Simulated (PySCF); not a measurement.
# One shape, several levels: singlet [CH3]+

Aim: a comparison of 6 runs (SVWN5/6-31G, wB97X-V/6-31G, MP2/6-31G, CCSDTQ/6-31G, NEVPT2(2,2)/6-31G, NEVPT2(6,7)/6-31G) of singlet [CH3]+. Input form: a Python script.

Program for the calculation: PySCF 2.14.0.

8 further runs of the same task are left out: 8 set aside as unsound or not needed.

**Experimental background.**

The values concern the free radical, except for two hyperfine splittings taken in condensed surroundings.

The adiabatic ionisation energy from ZEKE photoelectron spectroscopy of the gas-phase radical is 9.8380 ± 0.0004 eV, as compiled in [4]. Other reference works give 9.843 eV [5] and 9.84 eV [6] for the first ionisation energy.

The compiled electron affinity is 0.08 ± 0.03 eV [1]. Photoelectron imaging at 3.5 eV of a fragment from photodissociated pyruvate anions gave an adiabatic value of about 0.1 eV; the fragment was identified as CH₃⁻ with the help of a molecular dynamics simulation [2]. This is a consistency check rather than a finer measurement.

The compiled enthalpy of formation at 298 K is 145.7 kJ/mol [7] or 146.7 kJ/mol [8], and a standard value of 145.7 kJ/mol also appears in [9]. At 0 K it is 150.0 kJ/mol [8], the more direct counterpart of a calculation without thermal terms. At 298.16 K the gas has a compiled heat capacity Cp of 9.25 cal/(mol K) and an entropy of 46.38 cal/(mol K) [3].

The compiled H₂C–H dissociation energy is 462 kJ/mol [5], which matches a bond enthalpy near 298 K. A static well depth lies higher by roughly 30 kJ/mol, mainly because the radical loses zero-point energy when the bond breaks.

The radical is planar, with H–C–H angles of 120° [11]. Compiled C–H lengths are 1.074 Å [5], 1.079 Å [11] and 1.091 Å [10]. The last is unusually long against the accepted length of about 1.08 Å, and the other two are not a test at the level of a few thousandths of an ångström.

The isotropic ¹³C coupling, measured by EPR in liquid solution, is 3.85 mT as compiled in [13]. Out-of-plane vibration mixes carbon s character into the singly occupied orbital, so a calculation at the fixed planar geometry should fall below this value.

For CD₃, made by 248 nm photolysis of CD₃CN in a frozen ionic liquid at 50 K, the line separation is 3.3 G, against a quoted literature value of 3.4 G; the lines overlap the signal of another radical [12]. A calculated proton coupling must be divided by about 6.5 before its magnitude is compared.

Sources

[1] a printed reference work, on electron affinities of molecules and radicals
[2] "Photochemistry of the pyruvate anion produces CO2, CO, CH3–, CH3, and a low energy electron" (2022, doi:10.1038/s41467-022-28582-4)
[3] a printed reference work, on ab initio thermochemistry of hydrogen abstraction reactions
[4] a printed reference work, on photoelectron spectroscopy and thermochemistry of reactive organic molecules
[5] a printed reference work, on structure and properties of AH3 type molecules
[6] a printed reference work, on gas-phase proton affinities and ionisation energies
[7] a printed reference work, on hydrocarbon photochemistry in outer planet atmospheres
[8] a printed reference work, on gas-phase enthalpies of formation of atmospheric species
[9] a printed reference work, on standard thermodynamic properties of chemical substances
[10] a printed reference work, on fitting interatomic potentials for hydrocarbons
[11] a printed reference work, on INDO calculated versus experimental small molecule geometries
[12] "EPR Study of Radicals in Irradiated Ionic Liquids and Implications for the Radiation Stability of Ionic Liquid-Based Extraction Systems" (2007, arXiv:physics/0703027)
[13] a printed reference work, on EPR hyperfine couplings of sigma-type organic radicals

This is context; the session makes no direct comparison.

**1. The system as given**

[CH3]+: 4 atoms, total charge +1, spin state singlet. SMILES of the parent species: `[CH3]`. The coordinates come from a PBE0-D4/def2-TZVP relaxation. That shape belongs to the parent species and isn't relaxed for this state.

Bond lengths: C1–H2 1.080 Å, C1–H3 1.080 Å, C1–H4 1.080 Å. Angles: H2–C1–H3 120.0°, H2–C1–H4 120.0°, H3–C1–H4 120.0°.

**2. A single-point energy at SVWN5/6-31G (run 1)**

The input, mol.xyz:

```xyz
4

C      0.000000     0.000000     0.000000
H      0.091200     0.901900     0.587200
H     -0.883200    -0.167600    -0.598700
H      0.792000    -0.734300     0.011400
```

The input, job.py:

```python
from pyscf import gto, dft

molecule = gto.M(
    atom='mol.xyz',
    basis='6-31g',
    max_memory=1860,
    charge=1,
    verbose=3,
)

ks = dft.RKS(molecule, xc='svwn')
ks.conv_tol = 1e-10
ks.grids.level = 5
ks.kernel()
if not ks.converged:
    ks = ks.newton().run(ks.mo_coeff, ks.mo_occ)

etot = ks.e_tot
print('E = %.10f Eh' % etot)
```

The run is started by

```bash
OMP_NUM_THREADS=1 python job.py
```

What it wrote:

```text
converged SCF energy = -39.0501788870408
E = -39.0501788870 Eh
```

It took 1.3 s on 1 thread of Arm Neoverse V1, shared host; peak memory 0.13 GiB.

**3. A single-point energy at wB97X-V/6-31G (run 2)**

The input, calc.py:

```python
from pyscf import gto, dft

system = gto.Mole()
system.atom = 'C -0.000000 -0.000000 0.000000; H 0.091200 0.901900 0.587200; H -0.883200 -0.167600 -0.598700; H 0.792000 -0.734300 0.011400'
system.verbose = 3
system.max_memory = 1860
system.basis = '6-31g'
system.charge = 1
system.build()

mf = dft.RKS(system, xc='wb97x-v')
mf.grids.level = 5
mf.conv_tol = 1e-10
mf.nlcgrids.level = 1
mf.kernel()
if not mf.converged:
    mf = mf.newton().run(mf.mo_coeff, mf.mo_occ)

etot = mf.e_tot
print(f'total energy: {etot:.8f} hartree')
```

The run is started by

```bash
OMP_NUM_THREADS=1 python calc.py
```

What it wrote:

```text
converged SCF energy = -39.4561711025713
total energy: -39.45617110 hartree
```

It took 6.6 s on 1 thread of Arm Neoverse V1, shared host; peak memory 0.16 GiB.

Runs 3 to 5 aren't shown in full; the table further down has their settings and results.

**4. The energy at NEVPT2(6,7)/6-31G (run 6)**

The input, run.py:

```python
import numpy
from pyscf import gto, scf, mp, mcscf, mrpt

mol = gto.Mole()
mol.atom = [
    ('C', (-0.000000, -0.000000, 0.000000)),
    ('H', (0.091200, 0.901900, 0.587200)),
    ('H', (-0.883200, -0.167600, -0.598700)),
    ('H', (0.792000, -0.734300, 0.011400)),
]
mol.max_memory = 1860
mol.spin = 0
mol.verbose = 3
mol.charge = 1
mol.basis = '6-31g'
mol.build()

hf = mol.RHF()
hf.conv_tol = 1e-10
hf.kernel()
if not hf.converged:
    hf = hf.newton().run(hf.mo_coeff, hf.mo_occ)

pt = mp.MP2(scf.addons.convert_to_uhf(hf)).run()
noons, natorbs = mcscf.addons.make_natural_orbitals(pt)
print('natural occupations', numpy.round(noons[:40], 4))
cas = mcscf.CASSCF(hf, 7, 6)
cas.fix_spin_(ss=0.0)
cas.natorb = True
cas.kernel(natorbs)
e_pt2 = mrpt.NEVPT(cas).kernel()
e_final = cas.e_tot + e_pt2
print(f'total energy: {e_final:.8f} hartree')
```

The run is started by

```bash
OMP_NUM_THREADS=1 python run.py
```

What it wrote:

```text
converged SCF energy = -39.2161955950445
E(UMP2) = -39.2821570975927  E_corr = -0.0659615025482012
E(SCS-UMP2) = -39.2885431402683  E_corr = -0.0723475452238367
natural occupations [1.9999e+00 1.9864e+00 1.9836e+00 1.9836e+00 1.1300e-02 1.1300e-02
 9.7000e-03 5.4000e-03 2.9000e-03 2.9000e-03 2.0000e-03 4.0000e-04
 4.0000e-04 1.0000e-04 1.0000e-04]
CASSCF energy = -39.2811452686700
CASCI E = -39.2811452686700  E(CI) = -13.6534905603776  S^2 = 0.0000000
Sr    (-1)',   E = -0.00834753386483
Si    (+1)',   E = -0.00030346376253
Sijrs (0)  ,   E = -0.00003419343381
Sijr  (+1) ,   E = -0.00014938644526
Srsi  (-1) ,   E = -0.00004252461543
Srs   (-2) ,   E = -0.00576655665812
Sij   (+2) ,   E = -0.00019530821954
Sir   (0)' ,   E = -0.00032357221834
Nevpt2 Energy = -0.015162539217861
total energy: -39.29630781 hartree
```

Run time: 1.3 s. Hardware: 1 thread of Arm Neoverse V1, shared host; peak memory 0.12 GiB.

**5. The series**

```
run              level  nlc grid  integration grid  energy (Eh)  HOMO energy (eV)  LUMO energy (eV)  HOMO–LUMO gap (eV)  wall time
  1        SVWN5/6-31G         –                 5   -39.050179            -20.12            -14.87                5.25      1.3 s
  2      wB97X-V/6-31G         1                 5   -39.456171            -24.50            -10.28               14.22      6.6 s
  3          MP2/6-31G         –                 –   -39.280977            -25.99             -7.70               18.29     0.74 s
  4       CCSDTQ/6-31G         –                 –   -39.299348            -25.99             -7.70               18.29       19 s
  5  NEVPT2(2,2)/6-31G         –                 –   -39.285317            -25.99             -7.70               18.29      1.1 s
  6  NEVPT2(6,7)/6-31G         –                 –   -39.296308            -25.99             -7.70               18.29      1.3 s
```

**6. Results**

```
                                    quantity         value
                         run 6: total energy  -39.29631 Eh
  run 6: HOMO energy (Hartree–Fock orbitals)     -25.99 eV
  run 6: LUMO energy (Hartree–Fock orbitals)      -7.70 eV
run 6: HOMO–LUMO gap (Hartree–Fock orbitals)      18.29 eV
```

Totals of different functionals can't be ranked against each other. All runs together took 30 s, the longest 19 s.
